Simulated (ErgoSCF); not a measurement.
# HO2 (hydroperoxy) at 6 levels

Aim: a comparison of 6 runs (UHF/STO-3G, UHF/def2-SVP, UHF/pcseg-1, UPBE/3-21G, UCAM-B3LYP/def2-SVP, UB3LYP/def2-TZVP) of HO2 (hydroperoxy). 

Program for the calculation: ErgoSCF 3.8.

1 further run of the same task is left out (it didn't finish).

**Experimental background.**

Laser magnetic resonance on the gaseous radical gives the rotational constants. An early determination, taken from a reference work, has A = 20.358 ± 0.003 cm⁻¹, B = 1.1179 ± 0.0008 cm⁻¹ and C = 1.0567 ± 0.0005 cm⁻¹ [3].

Matrix-isolation spectroscopy gives the vibrational fundamentals. A reference work lists the O–H stretch at 3414 cm⁻¹, the bend at 1389 cm⁻¹ and the O–O stretch at 1101 cm⁻¹ [8]. Infrared spectra of carbon-doped solid argon at 10 K, irradiated with vacuum-ultraviolet light, show a band at 1388.5 cm⁻¹ that is assigned to HOO and labelled ν₁ [7]. Its position is that of the bend, usually numbered ν₂. The O–H stretch needs the most care in a comparison: a harmonic calculation on the free molecule should lie higher by roughly 250 cm⁻¹, mostly through anharmonicity, with a matrix shift of some 20 cm⁻¹ included.

Electron spectroscopy of the gas gives a vertical ionisation energy of 11.5 eV for the outermost valence shell [1]. Another reference work gives a first ionisation energy of 11.35 ± 0.01 eV [2]. The lower figure is what would be expected of an adiabatic threshold, so the two need not conflict.

Thermochemical compilations give the enthalpy of formation of the gas from the elements. One evaluation has 15.2 kJ/mol at 0 K and 12.3 kJ/mol at 298 K [4]. An older 298 K value of 13.8 ± 3.3 kJ/mol [6] agrees with the latter within its uncertainty, whereas another old value, 22.2 ± 8 kJ/mol [5], is too high. Zero-point motion raises the 0 K enthalpy by roughly 15 kJ/mol over a purely electronic reaction energy, because the radical holds more zero-point energy than the H₂ and O₂ from which it is formed.

Sources

[1] a printed reference work, on molecular photoionization in astrophysics and aeronomy
[2] a printed reference work, on ionisation energies of gas-phase atoms and small molecules
[3] a printed reference work, on laser magnetic resonance spectra of gaseous free radicals
[4] a printed reference work, on gas-phase enthalpies of formation of atmospheric species
[5] a printed reference work, on heats of formation of free radicals
[6] a printed reference work, on standard thermodynamic properties of minerals and gases
[7] "Laboratory experiments on the low temperature formation of carbonaceous grains in the ISM" (2017, arXiv:1710.08445)
[8] a printed reference work, on vibrational frequencies of small inorganic molecules

This is context; the session makes no direct comparison.

### 1 The system as given

HO2 has 3 atoms, charge 0, and is taken as a doublet. SMILES: `[O]O`. Geometry: relaxed at GFN2-xTB.

Bond lengths: O1–O2 1.302 Å, O2–H3 0.983 Å. Angles: O1–O2–H3 108.4°.

### 2 A single-point energy at UHF/STO-3G (run 1)

Contents of job.ego:

```
set_nthreads("env")
scf.max_number_of_iterations = 120
scf.output_mulliken_pop = 1
tmpdir = "."
spin_polarization = 1
charge = 0
basis = "STO-3G"
scf.use_diagonalization = 1
molecule_inline Angstrom
O  -0.366460 0.947510 -0.094170
O  -0.239810 -0.346560 -0.168450
H  0.606270 -0.600950 0.262620
EOF
run "HF"
```

The basis set STO-3G is read from a file made from the Basis Set Exchange's data (not shown).

Run with:

```bash
$ ergo job.ego
```

What it wrote:

```text
[...]
INSC SCF_general constructor, number of basis functions: 11
[...]
INSC Energy   1 =       -132.65217056982
[...]
INDE E_LUMO =          0.33402919771
[...]
INSC Energy  21 =       -148.19216086790  ( diff     -0.000000000002728 )
[...]
RESC CONVERGED after  21 iterations.
RESC FINAL ENERGY:       -148.19216086790
RESC FINAL <S2> =          0.75320964646
[...]
INSC SCF: dipole_moment_x [atomic units] =       0.52563218
INSC SCF: dipole_moment_y [atomic units] =      -0.18212439
INSC SCF: dipole_moment_z [atomic units] =       0.26514321
[...]
```

Run time: 1.2 s. Hardware: 1 thread of Arm Neoverse N1, shared host; peak memory 0.26 GiB.

### 3 A single-point energy at UHF/def2-SVP (run 2)

Contents of input.ego:

```
# HO2
set_nthreads("env")
molecule_inline Angstrom
O     -0.366460     0.947510    -0.094170
O     -0.239810    -0.346560    -0.168450
H      0.606270    -0.600950     0.262620
EOF
spin_polarization = 1
tmpdir = "."
scf.max_number_of_iterations = 120
basis = "def2-SVP"
scf.use_diagonalization = 1
scf.output_mulliken_pop = 1
run "HF"
```

The basis set def2-SVP is read from a file made from the Basis Set Exchange's data (not shown).

Run with:

```bash
$ ergo input.ego
```

What it wrote:

```text
[...]
INSC SCF_general constructor, number of basis functions: 33
[...]
INSC Energy   1 =        -64.74172119970
[...]
INDE E_LUMO =          0.13816672236
[...]
INSC Energy  19 =       -150.05107069042  ( diff     -0.000000000027995 )
[...]
RESC CONVERGED after  19 iterations.
RESC FINAL ENERGY:       -150.05107069042
RESC FINAL <S2> =          0.75888401631
[...]
INSC SCF: dipole_moment_x [atomic units] =       0.68947706
INSC SCF: dipole_moment_y [atomic units] =      -0.36810680
INSC SCF: dipole_moment_z [atomic units] =       0.33351100
[...]
```

Wall time 5.1 s (1 thread of Arm Neoverse N1, shared host); peak memory 0.26 GiB.

Runs 3 to 5 aren't shown in full; the table further down has their settings and results.

### 4 A single-point energy at UB3LYP/def2-TZVP (run 6)

Contents of mol.xyz:

```xyz
3

O     -0.366460     0.947510    -0.094170
O     -0.239810    -0.346560    -0.168450
H      0.606270    -0.600950     0.262620
```

Contents of job.ego:

```
set_nthreads("env")
molecule "mol.xyz"
scf.max_number_of_iterations = 120
XC.sparse_mode = 0
scf.use_diagonalization = 1
scf.output_mulliken_pop = 1
XC.angint = 41
spin_polarization = 1
basis = "def2-TZVP"
XC.radint = 1e-11
tmpdir = "."
run "B3LYP-G"
```

The basis set def2-TZVP is read from a file made from the Basis Set Exchange's data (not shown).

Run with:

```bash
$ ergo < job.ego
```

What it wrote:

```text
[...]
INDF Weighted mixed functional:
[...]
INSC Energy   1 =        -39.53707758125
[...]
INDE E_LUMO =         -0.12464730328
[...]
INSC Energy  16 =       -150.97521965421  ( diff     -0.000000000000597 )
[...]
RESC CONVERGED after  16 iterations.
RESC FINAL ENERGY:       -150.97521965421
RESC FINAL <S2> =          0.75375502347
[...]
INSC SCF: dipole_moment_x [atomic units] =       0.66222560
INSC SCF: dipole_moment_y [atomic units] =      -0.56346967
INSC SCF: dipole_moment_z [atomic units] =       0.29713039
[...]
```

Run time: 56 s. Hardware: 1 thread of Arm Neoverse N1, shared host; peak memory 0.26 GiB.

### 5 The series

```tsv
run	level	integration grid	radint	energy (Eh)	dipole moment (D)	⟨S²⟩	wall time
1	UHF/STO-3G	–	–	-148.192161	1.57	0.753	1.2 s
2	UHF/def2-SVP	–	–	-150.051071	2.16	0.759	5.1 s
3	UHF/pcseg-1	–	–	-150.129691	2.15	0.760	5.7 s
4	UPBE/3-21G	Turbo	1e-11	-149.904860	2.37	0.751	4.8 s
5	UCAM-B3LYP/def2-SVP	Turbo	1e-11	-150.737211	2.34	0.753	8.7 s
6	UB3LYP/def2-TZVP	Turbo	1e-11	-150.975220	2.34	0.754	56 s
```

### 6 Results

| quantity | value |
| --- | --- |
| run 6: total energy | -150.97522 Eh |
| run 6: dipole moment | 2.34 D |
| run 6: ⟨S²⟩ | 0.754 |

The dipole moment (its size) runs from 1.57 D (UHF/STO-3G) to 2.37 D (UPBE/3-21G). The two ends differ in method and basis. Totals of different functionals can't be ranked against each other. In run 1 the basis is minimal, so the values are rough. All runs together took 81 s, the longest 56 s.
